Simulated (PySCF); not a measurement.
**LiCl (SMILES [Li][Cl]): revPBE/cc-pVTZ**

Aim: the energy change on altering one bond length of LiCl at revPBE/cc-pVTZ, from 2 runs. Input form: a Python script.

The calculation is run with PySCF 2.14.0.

2 further runs of the same task are left out: 2 set aside as unsound or not needed.

**What is known from experiment.**

The values below are compiled in reference works and serve as a general check on a calculation, not as a fine test. They refer to the isolated molecule, not to the rock-salt crystal or to the dimer that is also present in the vapour.

The structure of the X ¹Σ⁺ ground state is known from molecular spectroscopy, with an equilibrium bond length r_e of 2.021 Å and a rotational constant B_e of 0.7065 cm⁻¹ [1]. A second compilation gives the equilibrium distance as 2.02 Å [6]. The rotational constant depends on the isotopic masses, and together with r_e it fits ⁷Li³⁵Cl.

The harmonic wavenumber ω_e of the same state is 643.3 cm⁻¹ [1]. A gas-phase Li–Cl stretch compiled from vibrational spectroscopy is put at 643 cm⁻¹ [8], which is the same number after rounding.

The electric dipole moment is listed as 7.09 D [6], 7.13 D [7] and 23.80 × 10⁻³⁰ C m [2], the last being equivalent to about 7.1 D. The two values in debye differ by 0.04 D.

For the bond energy, the compiled values are 469 kJ/mol, described as D_e for dissociation to neutral atoms [2], 464 kJ/mol [3] and 112 kcal/mol [4]. The two values in kJ/mol differ by 5 kJ/mol, and the third, once converted, lies close to the higher of them.

The first ionisation energy of the monomer is 9.57 eV [5].

One value is doubtful as labelled: a stretch of 641 cm⁻¹, described as the fundamental [2]. Anharmonicity places the fundamental of LiCl roughly 9 cm⁻¹ below ω_e, whereas this value is only about 2 cm⁻¹ below, so it is probably a harmonic constant.

Sources

[1] a printed reference work, on spectroscopic constants of diatomic molecules
[2] a printed reference work, on ionic bonding in gas-phase alkali halide molecules
[3] a printed reference work, on melting points, boiling points and bond dissociation energies
[4] a printed reference work, on polar covalence and bond energies of gaseous halides
[5] a printed reference work, on gas-phase ionization energies and ion thermochemistry of chlorine compounds
[6] a printed reference work, on thermodynamic properties and molecular dipole moments tables
[7] a printed reference work, on bond lengths and dipole moments of small molecules
[8] a printed reference work, on vibrational frequencies versus valence and coordination number

The runs below aren't set against these values.

### 1 The structure to begin with

LiCl has 2 atoms, charge 0, and is taken as a singlet. As SMILES, `[Li][Cl]`. The coordinates come from a PBE0-D4/def2-TZVP relaxation.

Bond lengths: Li1–Cl2 2.014 Å.

### 2 A single-point energy at revPBE/cc-pVTZ

Contents of run.py:

```python
from pyscf import gto, dft

system = gto.M(
    atom='''
Li     1.619609    -0.578464     0.814094
Cl    -1.619609     0.578464    -0.814094
''',
    basis='cc-pvtz',
    verbose=4,
    unit='bohr',
    charge=0,
    max_memory=1860,
)

mf = dft.RKS(system, xc='revpbe')
mf.conv_tol = 1e-10
mf.grids.level = 5
mf.kernel()
if not mf.converged:
    mf = mf.newton().run(mf.mo_coeff, mf.mo_occ)

energy = mf.e_tot
print(f'total energy: {energy:.8f} hartree')
```

Launch:

```console
OMP_NUM_THREADS=1 python run.py
```

The program printed:

```text
PySCF version 2.14.0

[INPUT] num. atoms = 2
[INPUT] num. electrons = 20
[INPUT] charge = 0
[INPUT] spin (= nelec alpha-beta = 2S) = 0
[INPUT] symmetry False subgroup None
[INPUT] Mole.unit = bohr
[INPUT] Symbol           X                Y                Z      unit          X                Y                Z       unit  Magmom
[INPUT]  1 Li     0.857060173401  -0.306109966138   0.430799992347 AA    1.619609000000  -0.578464000000   0.814094000000 Bohr   0.0
[INPUT]  2 Cl    -0.857060173401   0.306109966138  -0.430799992347 AA   -1.619609000000   0.578464000000  -0.814094000000 Bohr   0.0

nuclear repulsion = 13.4015714895846
number of shells = 18
number of NR pGTOs = 102
number of NR cGTOs = 64
basis = cc-pvtz
ecp = {}

******** <class 'pyscf.dft.rks.RKS'> ********
method = RKS
initial guess = minao
damping factor = 0
level_shift factor = 0
DIIS = <class 'pyscf.scf.diis.CDIIS'>
diis_start_cycle = 1
diis_space = 8
diis_damp = 0
SCF conv_tol = 1e-10
SCF conv_tol_grad = None
SCF max_cycles = 50
direct_scf = True
direct_scf_tol = 1e-13
XC library pyscf.dft.libxc version 7.0.0
    S. Lehtola, C. Steigemann, M. J.T. Oliveira, and M. A.L. Marques.,  SoftwareX 7, 1–5 (2018)
XC functionals = revpbe
    Y. Zhang and W. Yang.,  Phys. Rev. Lett. 80, 890 (1998)
    J. P. Perdew, K. Burke, and M. Ernzerhof.,  Phys. Rev. Lett. 77, 3865 (1996)
    J. P. Perdew, K. Burke, and M. Ernzerhof.,  Phys. Rev. Lett. 78, 1396 (1997)
radial grids:
    Treutler-Ahlrichs [JCP 102, 346 (1995); DOI:10.1063/1.469408] (M4) radial grids

becke partition: Becke, JCP 88, 2547 (1988); DOI:10.1063/1.454033
pruning grids: <function nwchem_prune>
grids dens level: 5
symmetrized grids: False
atomic radii adjust function: <function treutler_atomic_radii_adjust>
small_rho_cutoff = 0
Set gradient conv threshold to 1e-05
Initial guess from minao.
tot grids = 84624
init E= -467.640979191503
  HOMO = -0.358498220151474  LUMO = -0.0893806945271614  gap/eV = 7.32306
cycle= 1 E= -467.679507035649  delta_E= -0.0385  |g|= 0.372  |ddm|= 0.912
  HOMO = -0.114564469075863  LUMO = -0.0647488694579188  gap/eV = 1.35555
cycle= 2 E= -467.570178671992  delta_E= 0.109  |g|= 0.712  |ddm|= 0.922
  HOMO = -0.214310774416544  LUMO = -0.0661920826024751  gap/eV = 4.03051
cycle= 3 E= -467.727524296498  delta_E= -0.157  |g|= 0.0533  |ddm|= 0.562
  HOMO = -0.211973167030809  LUMO = -0.0713020206763195  gap/eV = 3.82786
cycle= 4 E= -467.728133124667  delta_E= -0.000609  |g|= 0.0315  |ddm|= 0.0667
  HOMO = -0.211471000628602  LUMO = -0.070576016871823  gap/eV = 3.83395
cycle= 5 E= -467.728435469861  delta_E= -0.000302  |g|= 0.00196  |ddm|= 0.0219
  HOMO = -0.211994341358134  LUMO = -0.0706383481816415  gap/eV = 3.84649
cycle= 6 E= -467.728436923519  delta_E= -1.45e-06  |g|= 0.000168  |ddm|= 0.00221
  HOMO = -0.211982249300071  LUMO = -0.0706632256767534  gap/eV = 3.84549
cycle= 7 E= -467.728436935145  delta_E= -1.16e-08  |g|= 6.26e-06  |ddm|= 0.000226
  HOMO = -0.211982299323953  LUMO = -0.0706633546069169  gap/eV = 3.84548
cycle= 8 E= -467.728436935154  delta_E= -9.32e-12  |g|= 7.59e-07  |ddm|= 1.05e-05
  HOMO = -0.211982235676936  LUMO = -0.0706633145758824  gap/eV = 3.84548
Extra cycle  E= -467.728436935153  delta_E= 7.96e-13  |g|= 6.18e-07  |ddm|= 1.59e-06
converged SCF energy = -467.728436935153
total energy: -467.72843694 hartree
```

Run time: 2.9 s. Hardware: 1 thread of Arm Neoverse V2, shared host; peak memory 0.3 GiB.

### 3 The distorted shape

Contents of start.xyz:

```xyz
2

Li     2.228328    -0.795876     1.120066
Cl    -0.857060     0.306110    -0.430800
```

Contents of run.py:

```python
from pyscf import gto, dft

molecule = gto.Mole()
molecule.atom = 'start.xyz'
molecule.basis = 'cc-pvtz'
molecule.charge = 0
molecule.verbose = 4
molecule.max_memory = 1860
molecule.build()

calc0 = dft.RKS(molecule, xc='revpbe')
calc0.grids.level = 5
calc0.conv_tol = 1e-10
calc0.kernel()
if not calc0.converged:
    calc0 = calc0.newton().run(calc0.mo_coeff, calc0.mo_occ)

energy = calc0.e_tot
print('Final energy', energy)
```

Launch:

```console
OMP_NUM_THREADS=1 python run.py
```

The program printed:

```text
PySCF version 2.14.0

[INPUT] num. atoms = 2
[INPUT] num. electrons = 20
[INPUT] charge = 0
[INPUT] spin (= nelec alpha-beta = 2S) = 0
[INPUT] symmetry False subgroup None
[INPUT] Mole.unit = angstrom
[INPUT] Symbol           X                Y                Z      unit          X                Y                Z       unit  Magmom
[INPUT]  1 Li     2.228328000000  -0.795876000000   1.120066000000 AA    4.210929635700  -1.503987669114   2.116617981437 Bohr   0.0
[INPUT]  2 Cl    -0.857060000000   0.306110000000  -0.430800000000 AA   -1.619608672320   0.578464063991  -0.814094014463 Bohr   0.0

nuclear repulsion = 7.44538598625049
number of shells = 18
number of NR pGTOs = 102
number of NR cGTOs = 64
basis = cc-pvtz
ecp = {}

******** <class 'pyscf.dft.rks.RKS'> ********
method = RKS
initial guess = minao
damping factor = 0
level_shift factor = 0
DIIS = <class 'pyscf.scf.diis.CDIIS'>
diis_start_cycle = 1
diis_space = 8
diis_damp = 0
SCF conv_tol = 1e-10
SCF conv_tol_grad = None
SCF max_cycles = 50
direct_scf = True
direct_scf_tol = 1e-13
XC library pyscf.dft.libxc version 7.0.0
    S. Lehtola, C. Steigemann, M. J.T. Oliveira, and M. A.L. Marques.,  SoftwareX 7, 1–5 (2018)
XC functionals = revpbe
    Y. Zhang and W. Yang.,  Phys. Rev. Lett. 80, 890 (1998)
    J. P. Perdew, K. Burke, and M. Ernzerhof.,  Phys. Rev. Lett. 77, 3865 (1996)
    J. P. Perdew, K. Burke, and M. Ernzerhof.,  Phys. Rev. Lett. 78, 1396 (1997)
radial grids:
    Treutler-Ahlrichs [JCP 102, 346 (1995); DOI:10.1063/1.469408] (M4) radial grids

becke partition: Becke, JCP 88, 2547 (1988); DOI:10.1063/1.454033
pruning grids: <function nwchem_prune>
grids dens level: 5
symmetrized grids: False
atomic radii adjust function: <function treutler_atomic_radii_adjust>
small_rho_cutoff = 0
Set gradient conv threshold to 1e-05
Initial guess from minao.
tot grids = 84624
init E= -467.526027182067
  HOMO = -0.327297718414041  LUMO = -0.101653234959801  gap/eV = 6.14010
cycle= 1 E= -467.564752273269  delta_E= -0.0387  |g|= 0.421  |ddm|= 0.807
  HOMO = -0.0595467082450988  LUMO = -0.0553015502494743  gap/eV = 0.11552
cycle= 2 E= -460.678550105794  delta_E= 6.89  |g|= 2.08  |ddm|= 2.77
  HOMO = -0.169025575434869  LUMO = -0.0783620906160145  gap/eV = 2.46708
cycle= 3 E= -467.639224829858  delta_E= -6.96  |g|= 0.0892  |ddm|= 2.67

WARN: HOMO -0.116736808919385 == LUMO -0.116736741847141

cycle= 4 E= -466.731036345731  delta_E= 0.908  |g|= 0.907  |ddm|= 1.79
  HOMO = -0.129450003990583  LUMO = -0.11843334619744  gap/eV = 0.29978
cycle= 5 E= -467.618265323709  delta_E= -0.887  |g|= 0.227  |ddm|=  1.7
  HOMO = -0.136984140116143  LUMO = -0.122622853691245  gap/eV = 0.39079
cycle= 6 E= -467.637525227559  delta_E= -0.0193  |g|= 0.124  |ddm|= 0.166
  HOMO = -0.15036901671671  LUMO = -0.129642078777539  gap/eV = 0.56401
cycle= 7 E= -467.64467737571  delta_E= -0.00715  |g|= 0.0223  |ddm|= 0.143
  HOMO = -0.153020537856463  LUMO = -0.129396481263383  gap/eV = 0.64284
cycle= 8 E= -467.644940981061  delta_E= -0.000264  |g|= 0.00351  |ddm|= 0.0429
  HOMO = -0.152832925476749  LUMO = -0.129069541292299  gap/eV = 0.64663
cycle= 9 E= -467.644945062231  delta_E= -4.08e-06  |g|= 0.00141  |ddm|= 0.00263
  HOMO = -0.152511675214231  LUMO = -0.128910781224818  gap/eV = 0.64221
cycle= 10 E= -467.644946170649  delta_E= -1.11e-06  |g|= 0.000288  |ddm|= 0.00295
  HOMO = -0.152543738532458  LUMO = -0.128933414373127  gap/eV = 0.64247
cycle= 11 E= -467.644946203914  delta_E= -3.33e-08  |g|= 4.63e-05  |ddm|= 0.000465
  HOMO = -0.152536726212535  LUMO = -0.128928109556911  gap/eV = 0.64242
cycle= 12 E= -467.644946204979  delta_E= -1.07e-09  |g|= 1.95e-06  |ddm|= 7.3e-05
  HOMO = -0.152536910700313  LUMO = -0.128928125158802  gap/eV = 0.64243
cycle= 13 E= -467.644946204981  delta_E= -1.48e-12  |g|= 5.1e-07  |ddm|= 4.18e-06
  HOMO = -0.152536590011122  LUMO = -0.128928110370849  gap/eV = 0.64242
Extra cycle  E= -467.64494620498  delta_E= 1.02e-12  |g|= 2.05e-06  |ddm|= 4.21e-06
converged SCF energy = -467.64494620498
Final energy -467.64494620497953
```

It took 3.9 s on 1 thread of Arm Neoverse V2, shared host; peak memory 0.3 GiB.

### 4 Results

At revPBE/cc-pVTZ:

| quantity | value |
| --- | --- |
| first shape: total energy | -467.72844 Eh |
| first shape: dipole moment | 6.68 D |
| first shape: HOMO energy | -5.77 eV |
| first shape: LUMO energy | -1.92 eV |
| first shape: HOMO–LUMO gap | 3.85 eV |
| distorted shape: total energy | -467.64495 Eh |
| distorted shape: dipole moment | 12.70 D |
| distorted shape: HOMO energy | -4.15 eV |
| distorted shape: LUMO energy | -3.51 eV |
| distorted shape: HOMO–LUMO gap | 0.64 eV |
| energy change with the Li1–Cl2 bond stretched from 2.014 to 3.625 Å | 2.272 eV |

With the Li1–Cl2 bond stretched from 2.014 to 3.625 Å the energy rises by 2.27 eV (52 kcal/mol). The first shape isn't relaxed at this level, so the change isn't measured from a minimum.
